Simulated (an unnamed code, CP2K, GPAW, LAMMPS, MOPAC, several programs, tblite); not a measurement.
# What cheap methods get right for KCl (Sylvite), part 2 of 2

Aim: run KCl (Sylvite) through methods of unlike cost and see what each gets, and at what price.

Several programs; a static lattice, no spin polarisation. Earlier steps stand in the parts before.

**7. PBE (plane waves, the unnamed code)**

File input.yaml:

```yaml
crystal:
  lattice:
    - [0.0, 3.1448471098, 3.1448471098]
    - [3.1448471098, 0.0, 3.1448471098]
    - [3.1448471098, 3.1448471098, 0.0]
  atoms:
    - { symbol: K, position: [0.0, 0.0, 0.0] }
    - { symbol: Cl, position: [0.5, 0.5, 0.5] }
kpoints:
  mp_grid: { grid: [8, 8, 8] }
  band_path:
    path:
      - [0.0, 0.0, 0.0]
      - [0.5, 0.0, 0.5]
      - [0.625, 0.25, 0.625]
      - [0.375, 0.375, 0.75]
      - [0.5, 0.5, 0.5]
      - [0.5, 0.25, 0.75]
    npoints: 1
hamiltonian:
  xc: pbe
scf:
  occupations: { method: fixed }
  n_extra_bands: 4
output:
  forces: true
  stress: true
  eigenvalues: true
```

Launch:

```bash
$ dft run input.yaml --threads 2 --pin off --max-ram 2764MiB --backend cpu --events-out ev --progress --plain --runs-dir out
```

Standard output:

```text
Warning: RAYON_NUM_THREADS=2 ignored (pool sized by the plan → 2); use --threads N
scf.n_extra_bands = 4 over 8 filled bands (N_el = 16.0): the run solves 12 bands
Engine: dft, x86_64-unknown-linux-gnu
Pseudopotentials: kind: paw
Pseudopotential: K, paw, valence charge 9, recommended cutoff 420 eV (normal), K.paw
Pseudopotential: Cl, paw, valence charge 7, recommended cutoff 420 eV (normal), Cl.paw
Functional definition: PBE
  parameter kappa = 0.804
  parameter beta = 0.06672455060314922
  exchange = pbe_x(kappa = kappa, mu = beta*pi^2/3)
  correlation = pbe_c(beta = beta)
Crystal: 2 atoms, lattice volume = 62.205 Å³
Basis set: ecut = 420 eV, 1243 PW (Γ), exchange–correlation on 60×60×60 points (8 copies of the dense FFT grid, shifted against one another)
Bands: 12, of which v1, the nominal top of the filled ones, is band 8 counted from 1 (7 counted from 0)
Symmetry: 48 space group operations
Space group: Fm-3m (ITA 225), of the structure as read, at distance tolerance 4.0e-5 Å
k-points: 29 of 512
Non-local potential: K, projectors of the file, l = 0: 3, l = 1: 2, l = 2: 2
Non-local potential: Cl, projectors of the file, l = 0: 2, l = 1: 2, l = 2: 2
PAW form: soft (Blöchl's): semilocal exchange-correlation on the pseudo side does not see the compensation charge
PAW one-centre angular grid: K, 110 points (default); XC on 64 Gauss nodes
PAW one-centre angular grid: Cl, 110 points (default); XC on 64 Gauss nodes
Initial density: superposition of atomic densities (neutral atoms: chi_scale 0, normalization atom), corrected by the library's trained network
Initial wavefunctions: pseudopotential atomic-orbital guess
Functional: x = pbe(κ = 0.804, μ = 0.2195149727645171), c = pbe(β = 0.06672455060314922)
SCF iter   1: F=—  HF=-2621.219785 eV  |F-HF|=—  |Δ(HF+E_count)|=         —  Δρ=2.10e-4  dr2=1.68e-5  ethr=1.77e-3  ⟨swp⟩=4.7  Hψ=1896  notcnv=0  defer=48
preconditioner: auto → none  [insulator: Δε(μ)=5.187 eV  Ē_g=15.281 eV  n_scr=14 (ndim 8)  ℏωp=17.6 eV  f_vac=0.079  ε∞_Penn≈2.3]
SCF iter   2: F=—  HF=-2621.219616 eV  |F-HF|=—  |Δ(HF+E_count)|=   1.69e-4  Δρ=2.43e-4  dr2=5.47e-5  ethr=1.05e-7  ⟨swp⟩=3.5  Hψ=1070  notcnv=0  defer=55
SCF iter   3: F=—  HF=-2621.219603 eV  |F-HF|=—  |Δ(HF+E_count)|=   1.30e-5  Δρ=1.15e-4  dr2=1.08e-5  ethr=1.05e-7  ⟨swp⟩=2.0  Hψ=503  notcnv=0  defer=55
SCF iter   4: F=—  HF=-2621.219603 eV  |F-HF|=—  |Δ(HF+E_count)|=   2.21e-7  Δρ=2.90e-5  dr2=6.49e-7  ethr=6.77e-8  ⟨swp⟩=2.0  Hψ=551  notcnv=0  defer=56
SCF iter   5: F=—  HF=-2621.219603 eV  |F-HF|=—  |Δ(HF+E_count)|=   5.65e-8  Δρ=1.40e-5  dr2=1.63e-7  ethr=4.06e-9  ⟨swp⟩=2.1  Hψ=451  notcnv=0  defer=56
SCF iter   6: F=-2621.219603 eV  HF=-2621.219603 eV  |F-HF|=3.71e-10  |Δ(HF+E_count)|=   5.35e-8  Δρ=8.71e-7  dr2=5.28e-10  ethr=6.25e-10  ⟨swp⟩=7.8  Hψ=1922  notcnv=0
SCF 1 converged in 6 iterations: F = -2621.219603 eV  dr2 = 5.28e-10
NSCF: frozen V_eff on 6 k-points
SCF converged after 6 iterations
Free energy (F): -2621.219603 eV
Harris-Foulkes:  -2621.219603 eV  (|F-HF|=3.71e-10)
Internal energy: -2621.219603 eV  (E = F + TS)
E sigma→0 (E₀):  -2621.219603 eV
Fermi energy:    0.863800 eV
--- Per-component energies (eV) ---
  E_band       = -131.353672
  E_kinetic    = 416.311126
  E_local      = -834.570694  (includes V_loc(G=0)·N_el)
  E_nonlocal   = 41.060319
  E_hartree    = 279.884421
  E_xc         = -243.267777
  E_vxc        = -288.149901  (∫ρ·V_xc dr)
  E_paw        = -1441.183463  (= ΣΔE_a)
  E_vpaw       = -25.773394  (= ΣTr[D̂ρ^β])
  E_aug_tail   = 0.000085  (compensation charges beyond the density's cutoff)
  E_ewald      = -839.453620
  E_smearing   = -0.000000  (= −TS)
  E_closure    = -0.000000  (closes the sum)
  Σ components = -2621.219603   (vs F -2621.219603, Δ=0.00e0)
--- Forces (eV/Å), atoms counted from 1 ---
  atom   1  K     -0.00000000     0.00000000     0.00000000
  atom   2  Cl     0.00000000    -0.00000000     0.00000000
  max |Σ_I F_I| component: 8.22e-30 eV/Å
--- Stress (GPa, compression-positive) ---
        0.785674       0.000000       0.000000
       -0.000000       0.785674       0.000000
        0.000000       0.000000       0.785674
  P = ⅓ Tr σ = 0.7857 GPa (7.857 kbar)
--- Band table (eV; the first three rows and the last of 29) ---
  k-point 0: bands = ["-26.3243", "-11.2550", "-9.7855", "-9.7855", "-9.7855", "0.8638", "0.8638", "0.8638", "6.0582", "9.2279", "9.2279", "9.2279"]
  k-point 1: bands = ["-26.3227", "-11.2856", "-9.7868", "-9.7868", "-9.7470", "0.6736", "0.8130", "0.8130", "6.4329", "9.1125", "9.4224", "9.4224"]
  k-point 2: bands = ["-26.3189", "-11.3542", "-9.7901", "-9.7901", "-9.6592", "0.2763", "0.6948", "0.6948", "7.3157", "9.0215", "9.9744", "9.9744"]
  k-point 28: bands = ["-26.3104", "-11.2514", "-9.8847", "-9.8847", "-9.6962", "0.3760", "0.3910", "0.3910", "8.8943", "8.8943", "10.3089", "10.7236"]
```

Run time: 0.66 s. Hardware: 2 threads of Intel Xeon 6975P-C (Granite Rapids), shared host; peak memory 0.32 GiB.

Gap 5.19 eV; pressure 0.8 GPa.

An earlier relaxation at this level, not shown, gives 32.44 Å³ an atom.

Further single points at scaled volumes (its own cell, shape and fractional coordinates held; logs not shown):

```
volume (Å³/atom)  energy (meV/atom, from the lowest)
           30.49                                 7.0
           31.46                                 1.7
           32.44                                 0.0
           33.41                                 1.3
           34.38                                 5.0
```

A third-order Birch-Murnaghan fit gives V₀ = 32.49 Å³ an atom and B₀ = 16 GPa, with shape and fractional coordinates held.

**8. r2SCAN (plane waves, the unnamed code)**

input.yaml: that of step 7 with these lines changed.

```diff
@@ -20,3 +20,3 @@
 hamiltonian:
-  xc: pbe
+  xc: r2scan
 scf:
```

Launch:

```bash
$ dft run input.yaml --threads 2 --pin off --max-ram 2764MiB --backend cpu --events-out ev --progress --plain --runs-dir out
```

Standard output, cut to the lines that bear on the results:

```text
Warning: RAYON_NUM_THREADS=2 ignored (pool sized by the plan → 2); use --threads N
scf.n_extra_bands = 4 over 8 filled bands (N_el = 16.0): the run solves 12 bands
[...]
[... 1 set-up line as earlier in the session ...]
Pseudopotential: K, paw, valence charge 9, recommended cutoff 500 eV (meta_gga), K.paw
Pseudopotential: Cl, paw, valence charge 7, recommended cutoff 500 eV (meta_gga), Cl.paw
Functional definition: r2SCAN
[...]
Crystal: 2 atoms, lattice volume = 62.205 Å³
Basis set: ecut = 500 eV, 1591 PW (Γ), exchange–correlation on 144×144×144 points (64 copies of the dense FFT grid, shifted against one another)
Bands: 12, of which v1, the nominal top of the filled ones, is band 8 counted from 1 (7 counted from 0)
[... 2 set-up lines as earlier in the session ...]
k-points: 29 of 512
[...]
SCF iter   1: F=—  HF=-2630.455118 eV  |F-HF|=—  |Δ(HF+E_count)|=         —  Δρ=3.87e-3  dr2=4.93e-3  dr2_τ=1.48e-3  ethr=1.77e-3  ⟨swp⟩=4.8  Hψ=1900  notcnv=0  defer=42
[...]
SCF iter   6: F=-2630.473102 eV  HF=-2630.473102 eV  |F-HF|=4.59e-10  |Δ(HF+E_count)|=   2.31e-8  Δρ=2.41e-6  dr2=3.00e-9  dr2_τ=3.62e-10  ethr=1.37e-10  ⟨swp⟩=4.9  Hψ=2136  notcnv=0
[...]
NSCF: frozen V_eff on 6 k-points
SCF converged after 6 iterations
Free energy (F): -2630.473102 eV
[...]
E sigma→0 (E₀):  -2630.473102 eV
Fermi energy:    0.444283 eV
[...]
--- Forces (eV/Å), atoms counted from 1 ---
  atom   1  K     -0.00000000    -0.00000000    -0.00000000
  atom   2  Cl     0.00000000     0.00000000    -0.00000000
[...]
--- Stress (GPa, compression-positive) ---
        0.030872       0.000000      -0.000000
       -0.000000       0.030872      -0.000000
       -0.000000       0.000000       0.030872
  P = ⅓ Tr σ = 0.0309 GPa (0.309 kbar)
--- Band table (eV; the first three rows and the last of 29) ---
  k-point 0: bands = ["-27.7474", "-12.2202", "-10.4385", "-10.4385", "-10.4385", "0.4443", "0.4443", "0.4443", "6.2755", "9.4587", "9.4587", "9.4587"]
[...]
```

Wall time 1.4 s (2 threads of Intel Xeon 6975P-C (Granite Rapids), shared host); peak memory 0.55 GiB.

Gap 5.83 eV; pressure 0.0 GPa.

An earlier relaxation at this level, not shown, gives 31.10 Å³ an atom.

Further single points at scaled volumes (its own cell, shape and fractional coordinates held; logs not shown):

```
volume (Å³/atom)  energy (meV/atom, from the lowest)
           29.24                                 8.0
           30.17                                 2.0
           31.10                                 0.0
           32.04                                 1.4
           32.97                                 5.7
```

A third-order Birch-Murnaghan fit gives V₀ = 31.15 Å³ an atom and B₀ = 19 GPa, with shape and fractional coordinates held.

**9. Cost against accuracy**

Run the same way but not shown above: ffield.eim, PM6, PM7, PBE/DZVP, PBE/single-zeta.

Gap and time are those of the single point on the reference cell; the volume comes from each method's relaxation, or else from its energy curve; the modulus is at fixed shape. Times are rough (shared host). GLLB-SC's gap includes its derivative discontinuity.

```
           method                 kind  gap (eV)  volume (Å³/atom)  B₀ (GPa)  atoms computed  CPU time
       ffield.eim          force field         –             30.95       131               2         –
              PM6       semi-empirical     10.53                 –         –              64         –
              PM7       semi-empirical     12.58             30.36        48              64         –
GFN1-xTB (tblite)        tight binding      3.07                 –         –              64         –
GFN2-xTB (tblite)        tight binding      2.91             33.58        11              64         –
         PBE/DZVP          small basis      5.18             32.75        16               2         –
  PBE/single-zeta          small basis      4.76                 –         –               2         –
          PBE/SZV          small basis      4.00             33.11        20               2         –
       coarse PBE  low cutoff and mesh      5.20             32.51        13               2     0.4 s
          GLLB-SC      model potential      9.89                 –         –               2         –
              PBE          plane waves      5.19             32.44        16               2     1.1 s
           r2SCAN          plane waves      5.83             31.10        19               2     2.6 s
```

**10. What came out**

The summary covers parts 1 to 2.

| quantity | value |
| --- | --- |
| r2SCAN | gap 5.83 eV, 31.10 Å³/atom, B₀ 19 GPa |
| gap: nearest and farthest of the other methods | PBE/DZVP, coarse PBE (about 0.65 eV off); PM7 (+6.75 eV) |
| volume: nearest and farthest of the other methods | ffield.eim (-0.5 %), GFN2-xTB (tblite) (+8.0 %) |
| bulk modulus: nearest and farthest of the other methods | PBE/SZV (+7 %), ffield.eim (+583 %) |

**Reading.** For the gap (full PBE left aside), PBE/DZVP, coarse PBE tie for nearest to r2SCAN; PM7 is farthest. For the volume, of the 6 methods compared (full PBE left aside), ffield.eim comes nearest to r2SCAN and GFN2-xTB (tblite) is farthest. For the bulk modulus, of the 6 methods compared (full PBE left aside), PBE/SZV comes nearest to r2SCAN and ffield.eim is farthest. A minimal basis or a coarse cutoff and mesh shifts results by its own error, so closeness to r2SCAN can be chance. Cluster runs see only the k-points that fold onto the zone centre, so their gaps can miss the band edges. GLLB-SC is compared with its derivative discontinuity added. No volume is given for PM6, GFN1-xTB (tblite), PBE/single-zeta, which can hide a larger miss. Against the measured gap of KCl, 8.68 eV (a printed reference work, monograph), the calculated 5.83 eV is off by -2.85 eV. That value is r2SCAN's. Of all methods here GLLB-SC lies nearest to the measured gap (9.89 eV).
